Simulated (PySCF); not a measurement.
# BF3 (boron trifluoride): levels of theory compared

Aim: a comparison of 6 runs (B3LYP/6-31G*, B3LYP/aug-cc-pVDZ, M06-2X/aug-cc-pVDZ, wB97M-V/aug-cc-pVDZ, wB97X/aug-cc-pVDZ, CCSD(T)/aug-cc-pVDZ) of BF3 (boron trifluoride). The job is set up through a Python script.

The calculation is run with PySCF 2.14.0.

2 further runs of the same task are left out: 2 set aside as unsound or not needed.

**Experimental background.**

Boron trifluoride is a planar molecule of $D_{3h}$ symmetry. A compiled B–F distance, obtained from electron diffraction and infrared data, is $1.313$ Å [8].

Compiled vibrational fundamentals for the isotopologue $^{10}$BF$_3$ are $888\ \mathrm{cm^{-1}}$ for $\nu_1$ ($A_1'$), $718\ \mathrm{cm^{-1}}$ for $\nu_2$ ($A_2''$), $1505\ \mathrm{cm^{-1}}$ for $\nu_3$ ($E'$) and $482\ \mathrm{cm^{-1}}$ for $\nu_4$ ($E'$) [6]. In absolute terms the boron mass matters most for $\nu_3$, which lies some $50\ \mathrm{cm^{-1}}$ lower in the more abundant $^{11}$BF$_3$, whereas $\nu_1$ leaves the boron atom at rest and is almost unaffected. Compared with a static calculation, vibrational averaging lengthens the bond by a few thousandths of an ångström, and anharmonicity places the fundamentals about 1–2 % below the harmonic wavenumbers.

The compiled enthalpy of formation of the gas from the elements is $-271.082\ \mathrm{kcal\,mol^{-1}}$ at 0 K [1] and $-1135.95 \pm 0.8\ \mathrm{kJ\,mol^{-1}}$ at 298.15 K [2]. The standard molar entropy of the gas at 298.15 K is given as $254.12\ \mathrm{J\,mol^{-1}\,K^{-1}}$ [5].

Compiled ionisation energies from ultraviolet photoelectron spectroscopy cover four bands. The first, assigned to $1a_2'$, has an adiabatic energy of $15.57 \pm 0.02$ eV and a vertical energy of $15.95 \pm 0.02$ eV [4]. In the same order, the values are $16.30 \pm 0.01$ and $16.67 \pm 0.01$ eV for $1e''$, $16.92 \pm 0.01$ and $17.14 \pm 0.01$ eV for $3e'$, and $18.98 \pm 0.01$ and $19.13 \pm 0.02$ eV for $1a_2''$ [4]. The assignment of the first three bands is disputed: another study gives them to $3e'$, $1a_2'$ and $1e''$, in that order [4]. The gap between adiabatic and vertical energies narrows from $0.38$ eV in the first band to $0.15$ eV in the last.

Vacuum-ultraviolet absorption was measured with synchrotron radiation on gas enriched in $^{10}$B, at pressures up to 101 kPa; the uncertainty of $\pm 0.25$ nm on each peak reflects the spectrometer resolution [3]. The absorption in this range is very weak. Peaks occur at $137.88$, $139.41$ and $140.76$ nm in one band, and at $154.56$, $157.37$ and $159.95$ nm in a second [3]. A third band has peaks at $193.97$, $195.59$, $197.04$, $198.62$, $200.16$, $201.70$ and $203.37$ nm, tentatively read as a vibrational series of a transition that changes the molecular symmetry [3]. Neighbouring peaks in this band are about $0.05$ eV apart; if the reading is right, they mark vibronic levels, and no single one gives the vertical excitation energy. At shorter wavelengths, earlier work quoted in the same paper found its longest-wavelength distinctive feature at 95 nm, with a peak cross section of 45 Mb [3].

The compiled average dipole polarizability of the ground state is $3.31 \times 10^{-24}\ \mathrm{cm^3}$ [7]. This is well above the usual electronic polarizability, about $2.4 \times 10^{-24}\ \mathrm{cm^3}$, and is unsuited to comparison with a purely electronic result.

Compiled nuclear magnetic resonance data give a $^{19}$F shift of $-131$ ppm relative to CFCl$_3$, a $^{11}$B shift of $10$ ppm relative to Et$_2$O·BF$_3$, and a one-bond $^{11}$B–$^{19}$F coupling of $15$ Hz [9].

Sources

[1] a printed reference work, on thermochemical data of barium, beryllium, bismuth, boron compounds
[2] a printed reference work, on standard thermochemical values of elements and compounds
[3] "High-resolution, vacuum-ultraviolet absorption spectrum of boron trifluoride" (2014, arXiv:1410.4737)
[4] a printed reference work, on ultraviolet photoelectron ionization energies of small molecules
[5] a printed reference work, on thermodynamic functions of common elements and compounds
[6] a printed reference work, on vibrational frequencies of planar XY3 molecules and ions
[7] a printed reference work, on average electric dipole polarizabilities of molecules
[8] a printed reference work, on gas-phase structures of small inorganic molecules
[9] a printed reference work, on NMR chemical shifts and coupling constants of heteronuclei

This is context; the session makes no direct comparison.

### 1 The structure to begin with

BF3 has 4 atoms, charge 0, and is taken as a singlet. As SMILES, `FB(F)F`. The shape is that of a PBE0-D4/def2-TZVP optimisation.

Bond lengths: F1–B2 1.311 Å, B2–F3 1.311 Å, B2–F4 1.311 Å. Angles: F1–B2–F3 120.0°, F1–B2–F4 120.0°, F3–B2–F4 120.0°.

### 2 The energy at B3LYP/6-31G(d) (spherical functions) (run 1)

input.py

```python
# FB(F)F
from pyscf import gto, dft

mol = gto.M(
    atom='''
F    0.543870   0.210740   1.174280
B    0.000020   0.000000   0.000010
F   -0.265170  -1.223510  -0.389620
F   -0.278730   1.012770  -0.784660
''',
    verbose=3,
    basis='6-31g*',
    charge=0,
    max_memory=1860,
)

calc0 = dft.RKS(mol, xc='b3lyp')
calc0.conv_tol = 1e-10
calc0.grids.level = 5
calc0.kernel()
if not calc0.converged:
    calc0 = calc0.newton().run(calc0.mo_coeff, calc0.mo_occ)

etot = calc0.e_tot
print('Final energy', etot)
```

The run is started by

```console
$ OMP_NUM_THREADS=1 python input.py
```

Output:

```text
converged SCF energy = -324.548992058159
Final energy -324.54899205815934
```

Run time: 5.1 s. Hardware: 1 thread of Arm Neoverse V2, shared host; peak memory 0.3 GiB.

### 3 The energy at B3LYP/aug-cc-pVDZ (run 2)

job.py

```python
from pyscf import gto, dft

mol = gto.M(
    atom='''
F      1.027765     0.398241     2.219068
B      0.000038     0.000000     0.000019
F     -0.501099    -2.312099    -0.736275
F     -0.526723     1.913858    -1.482793
''',
    basis='aug-cc-pvdz',
    unit='bohr',
    verbose=3,
    max_memory=1860,
    spin=0,
)

myscf = dft.RKS(mol)
myscf.xc = 'b3lyp'
myscf.conv_tol = 1e-10
myscf.grids.level = 5
myscf.kernel()
if not myscf.converged:
    myscf = myscf.newton().run(myscf.mo_coeff, myscf.mo_occ)

etot = myscf.e_tot
print(f'total energy: {etot:.8f} hartree')
```

The run is started by

```console
$ OMP_NUM_THREADS=1 python job.py
```

Output:

```text
converged SCF energy = -324.595388436925
total energy: -324.59538844 hartree
```

Run time: 9 s. Hardware: 1 thread of Arm Neoverse V2, shared host; peak memory 0.45 GiB.

### 4 A single-point energy at M06-2X/aug-cc-pVDZ (run 3)

input.py

```python
from pyscf import gto, dft

mol = gto.Mole()
mol.atom = 'F 0.543870 0.210740 1.174280; B 0.000020 -0.000000 0.000010; F -0.265170 -1.223510 -0.389620; F -0.278730 1.012770 -0.784660'
mol.verbose = 3
mol.spin = 0
mol.basis = 'aug-cc-pvdz'
mol.max_memory = 1860
mol.build()

mf = dft.RKS(mol)
mf.xc = 'm06-2x'
mf.conv_tol = 1e-10
mf.grids.level = 5
mf.kernel()
if not mf.converged:
    mf = mf.newton().run(mf.mo_coeff, mf.mo_occ)

e_final = mf.e_tot
print('E(%s) = %.9f' % ('M06-2X', e_final))
```

The run is started by

```console
$ OMP_NUM_THREADS=1 python input.py
```

Output:

```text
converged SCF energy = -324.496665786509
E(M06-2X) = -324.496665787
```

Wall time 18 s (1 thread of Arm Neoverse V2, shared host); peak memory 0.5 GiB.

Runs 4 to 5 aren't shown in full; the table further down has their settings and results.

### 5 A single-point energy at CCSD(T)/aug-cc-pVDZ (run 6)

mol.xyz

```xyz
4
BF3
F      0.543870     0.210740     1.174280
B      0.000020     0.000000     0.000010
F     -0.265170    -1.223510    -0.389620
F     -0.278730     1.012770    -0.784660
```

calc.py

```python
# FB(F)F
from pyscf import gto, scf, cc

mol = gto.M(
    atom='mol.xyz',
    spin=0,
    verbose=3,
    max_memory=1860,
    basis='aug-cc-pvdz',
)

mf = scf.RHF(mol)
mf.conv_tol = 1e-10
mf.kernel()
if not mf.converged:
    mf = mf.newton().run(mf.mo_coeff, mf.mo_occ)

mycc = cc.CCSD(mf, frozen=4)
mycc.kernel()
e_t = mycc.ccsd_t()
energy = mycc.e_tot + e_t
print('E(%s) = %.9f' % ('CCSD(T)', energy))
```

The run is started by

```console
$ OMP_NUM_THREADS=1 python calc.py
```

Output:

```text
converged SCF energy = -323.222718733074
E(CCSD) = -323.9102530797767  E_corr = -0.6875343467029202
CCSD(T) correction = -0.0158344538770696
E(CCSD(T)) = -323.926087534
```

It took 39 s on 1 thread of Arm Neoverse V2, shared host; peak memory 0.53 GiB.

### 6 The series

```tsv
run	level	nlc grid	integration grid	energy (Eh)	dipole moment (D) of the reference	HOMO energy (eV)	LUMO energy (eV)	wall time
1	B3LYP/6-31G* (spherical functions)	–	5	-324.548992	0.00	-11.25	1.09	5.1 s
2	B3LYP/aug-cc-pVDZ	–	5	-324.595388	0.00	-11.95	-0.50	9 s
3	M06-2X/aug-cc-pVDZ	–	5	-324.496666	0.00	-14.43	-0.15	18 s
4	wB97M-V/aug-cc-pVDZ	1	5	-324.520420	0.00	-14.86	0.50	39 s
5	wB97X/aug-cc-pVDZ	–	5	-324.519988	0.00	-14.83	1.50	14 s
6	CCSD(T)/aug-cc-pVDZ	–	–	-323.926088	0.00	-18.09	1.33	39 s
```

### 7 Summary of results

```
                                          quantity          value
                               run 6: total energy  -323.92609 Eh
       run 6: dipole moment (Hartree–Fock density)         0.00 D
        run 6: HOMO energy (Hartree–Fock orbitals)      -18.09 eV
        run 6: LUMO energy (Hartree–Fock orbitals)        1.33 eV
      run 6: HOMO–LUMO gap (Hartree–Fock orbitals)       19.42 eV
run 6: correlation energy (4 core orbitals frozen)     -703.4 mEh
                             run 6: (T) correction     -15.83 mEh
                              run 6: T1 diagnostic          0.014
```

What this shows: Over runs 1, 2, 3, 4, 5 the HOMO–LUMO gap runs from 11.46 eV (B3LYP/aug-cc-pVDZ) to 16.33 eV (wB97X/aug-cc-pVDZ). Totals of different functionals can't be ranked against each other. All runs together took 2.1 min, the longest 39 s.
